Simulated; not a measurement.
**LiCl (Fm-3m): cell relaxations under several functionals**

A script is to give cell relaxations under several functionals; the system is LiCl (Fm-3m).

The COD entry's cell or inner coordinates are ideal or old and differ from later refinements, so a difference from it is no clean test against experiment.

Computed with the Python package of the program. The levels of theory stand in the script.

**The experiment to reproduce.**

A printed reference work, data compilation reports, for a bulk crystal of LiCl at 298.15 K: lattice constant a 5.13988 Å.

How close the calculation comes is told below.

### Step 1. The system

It takes space group Fm-3m (No. 225, cubic). Conventional cell: a = 5.130 Å, b = 5.130 Å, c = 5.130 Å, α = 90.00°, β = 90.00°, γ = 90.00°. Li (site symmetry m-3m) has 6 Cl at 2.56 Å as nearest neighbours. Cl (site symmetry m-3m) is surrounded by 6 Li at 2.56 Å.

No structure file is read: the coordinates are typed or built in the script.

### Step 2. Script

licl.py reads:

```python
import logging
import sys

import dft as az
from ase import Atoms
import numpy as np

logging.basicConfig(stream=sys.stdout, format='%(name)s: %(message)s')
log = logging.getLogger('calc')
log.setLevel(logging.INFO)

def edges_and_angles(cell):
    cell = np.asarray(cell)
    a, b, c = np.linalg.norm(cell, axis=1)
    cosines = cell[1] @ cell[2] / (b * c), cell[0] @ cell[2] / (a * c), cell[0] @ cell[1] / (a * b)
    return (a, b, c, *np.degrees(np.arccos(cosines)))


def main() -> None:
    atoms = Atoms(
        ['Li', 'Cl'],
        scaled_positions=[
            (0.0, 0.0, 0.0),
            (0.5, 0.5, 0.5),
        ],
        cell=[
            (0.0, 2.56477, 2.56477),
            (2.56477, 0.0, 2.56477),
            (2.56477, 2.56477, 0.0),
        ],
        pbc=True,
    )
    system = az.Crystal.from_ase(atoms)

    base = system.calculation()
    base = base.kpoints(mesh=(6, 6, 6)).basis(450)
    base = base.occupations(az.OccupationsMethod.FIXED).relax(cell=True)

    levels = [('revpbe', 'd3bj'), ('r2scan', 'd4'), ('pbe', 'none')]
    log.info('level            a       b       c    alpha   beta  gamma  V/atom  steps')
    for name, dispersion in levels:
        seen = []
        run = base.functional(name, dispersion=dispersion).session().plan()
        out = run.execute(on_event=lambda e: seen.append(e) if e['event'] == 'relax_step' else None)
        cell = out.lattice.cell_ang
        label = name if dispersion == 'none' else f'{name}+{dispersion}'
        print('{:13s} {:7.4f} {:7.4f} {:7.4f} {:6.2f} {:6.2f} {:6.2f}'.format(label, *edges_and_angles(cell)), f'{abs(np.linalg.det(cell)) / len(out.lattice.sites):7.3f} {len(seen):5d}')


if __name__ == '__main__':
    main()
```

### Step 3. The calls as engine input

The package turns the script's settings into the engine's input (first run):

```yaml
crystal:
  lattice:
    - [0.0, 2.56477, 2.56477]
    - [2.56477, 0.0, 2.56477]
    - [2.56477, 2.56477, 0.0]
  atoms:
    - { symbol: Li, position: [0.0, 0.0, 0.0] }
    - { symbol: Cl, position: [0.5, 0.5, 0.5] }
basis:
  ecutwfc: 450.0
kpoints:
  mp_grid:
    grid: [6, 6, 6]
hamiltonian:
  xc: revpbe
  dispersion: d3bj
scf:
  occupations:
    method: fixed
relax:
  cell: {}
```

### Step 4. The run

The run is started by

```console
> python licl.py
```

The log of the run:

```text
calc: level            a       b       c    alpha   beta  gamma  V/atom  steps
revpbe+d3bj    3.5404  3.5404  3.5404  60.00  60.00  60.00  15.690     5
DeckWarning: basis.ecutwfc = 450 eV is below the records' recommended 500 eV, and the density's cutoff is lower with it unless basis.ecutrho_ratio is high enough to keep the records' density cutoff: compare with a run at a higher cutoff
r2scan+d4      3.6003  3.6003  3.6003  60.00  60.00  60.00  16.499     4
pbe            3.6419  3.6419  3.6419  60.00  60.00  60.00  17.078     4
```

(Warnings from the package without file and line.)

Run time: 8.1 s. Hardware: 1 thread of Arm Neoverse V2, shared host; peak memory 0.44 GiB.

### Step 5. What changed from run to run

The engine's inputs for the other runs:

Run 2, against run 1:

```diff
@@ -15,2 +15,2 @@
-  xc: revpbe
-  dispersion: d3bj
+  xc: r2scan
+  dispersion: d4
```

Run 3, against run 1:

```diff
@@ -15,2 +15,2 @@
-  xc: revpbe
-  dispersion: d3bj
+  xc: pbe
+  dispersion: none
```

Lines on the test bed's own set-up are left out of the output.

### Step 6. The runs side by side

One row for each of the 3 runs:

```
run  functional  dispersion  energy (eV/atom)  final volume (Å³/atom)  gap on the mesh (eV)  SCF cycles in all  CPU time (s)
  1      revpbe        d3bj         -645.9746                   15.69                  6.96                 21           1.8
  2      r2scan          d4         -646.4449                   16.50                  7.37                 19             4
  3         pbe        none         -643.9169                   17.08                  6.26                 18           1.4
```

Totals hang on method, basis and potentials, so only like runs compare.

### Step 7. How the relaxation of run 1 went

Step by step:

```csv
step,energy from step 1 (eV/cell),largest force component (eV/Å),pressure (GPa),volume (Å³)
1,0.0000,0.0000,-2.38,33.74
2,-0.0167,0.0000,-0.85,32.12
3,-0.0187,0.0000,0.12,31.28
4,-0.0188,0.0000,0.00,31.38
5,-0.0187,0.0000,0.00,31.38
```

Step 1 is the start. Step 5 repeats the geometry before it on a plane-wave basis chosen anew for that cell, so its energy need not be comparable with the rows above.

Lengths and angles in the start's conventional setting:

|  | before | after | change |
| --- | --- | --- | --- |
| a (Å) | 5.130 | 5.007 | -2.4 % |
| b (Å) | 5.130 | 5.007 | -2.4 % |
| c (Å) | 5.130 | 5.007 | -2.4 % |
| volume (Å³/atom) | 16.87 | 15.69 | -7.0 % |
| shortest distance (Å) | 2.565 | 2.503 | -2.4 % |
| space group (0.01 Å) | Fm-3m | Fm-3m | same |

Forces and stress were held to the start's 48 operations: a distortion of lower symmetry was not tested.

### Step 8. The relaxation of run 3, step by step

Relaxation path:

```csv
step,E - E(step 1) (eV/cell),largest force component (eV/Å),pressure (GPa),volume (Å³)
1,0.0000,0.0000,0.40,33.74
2,-0.0005,0.0000,0.13,34.02
3,-0.0005,0.0000,0.00,34.16
4,-0.0005,0.0000,0.00,34.16
```

Step 1 is the start. Step 4 repeats the geometry before it on a plane-wave basis chosen anew for that cell, so its energy need not be comparable with the rows above.

Lengths and angles in the start's conventional setting:

|  | before | after | change |
| --- | --- | --- | --- |
| a (Å) | 5.130 | 5.150 | +0.4 % |
| b (Å) | 5.130 | 5.150 | +0.4 % |
| c (Å) | 5.130 | 5.150 | +0.4 % |
| volume (Å³/atom) | 16.87 | 17.08 | +1.2 % |
| shortest distance (Å) | 2.565 | 2.575 | +0.4 % |
| space group (0.01 Å) | Fm-3m | Fm-3m | same |

The run keeps the 48 symmetry operations of the start, so it could not have lowered the symmetry.

### Step 9. What came out

| quantity | value |
| --- | --- |
| runs compared | 3 |
| LiCl (run 1): relaxed volume, space group | 15.69 Å³/atom, Fm-3m |
| LiCl (run 2): relaxed volume, space group | 16.50 Å³/atom, Fm-3m |
| LiCl (run 3): relaxed volume, space group | 17.08 Å³/atom, Fm-3m |

In words: Run 2 has a cutoff under the recommended one, so what rests on it isn't a property of the system. From smallest to largest: revPBE+D3BJ (15.69 Å³ an atom, -7.0 % against the start), r2SCAN+D4 (16.50 Å³ an atom, -2.2 % against the start) and PBE (17.08 Å³ an atom, +1.2 % against the start). The spread is 8.8 % in volume. In run 1, the volume shrank by 7.0 % over 3 moves, and the space group stayed Fm-3m. In run 3, the volume grew by 1.2 % over 2 moves, and the space group stayed Fm-3m. Notes:
- The cutoff lies under the one recommended for these potentials in some of the runs.
- Forces vanish by symmetry, so the ions can't move, and the end may be a saddle.
- Edges and angles that the script prints are those of the cell as typed, here a primitive one.
- Of the deposited cell: the entry's cell lengths or inner coordinates differ somewhat from later room-temperature determinations. Measured lattice constant a of LiCl: 5.13988 Å (298.15 K; a printed reference work, data compilation). This calculation gives 5.007 Å (-2.6 %). That is the cell relaxed with revPBE+D3(BJ). The calculation is for a static lattice.
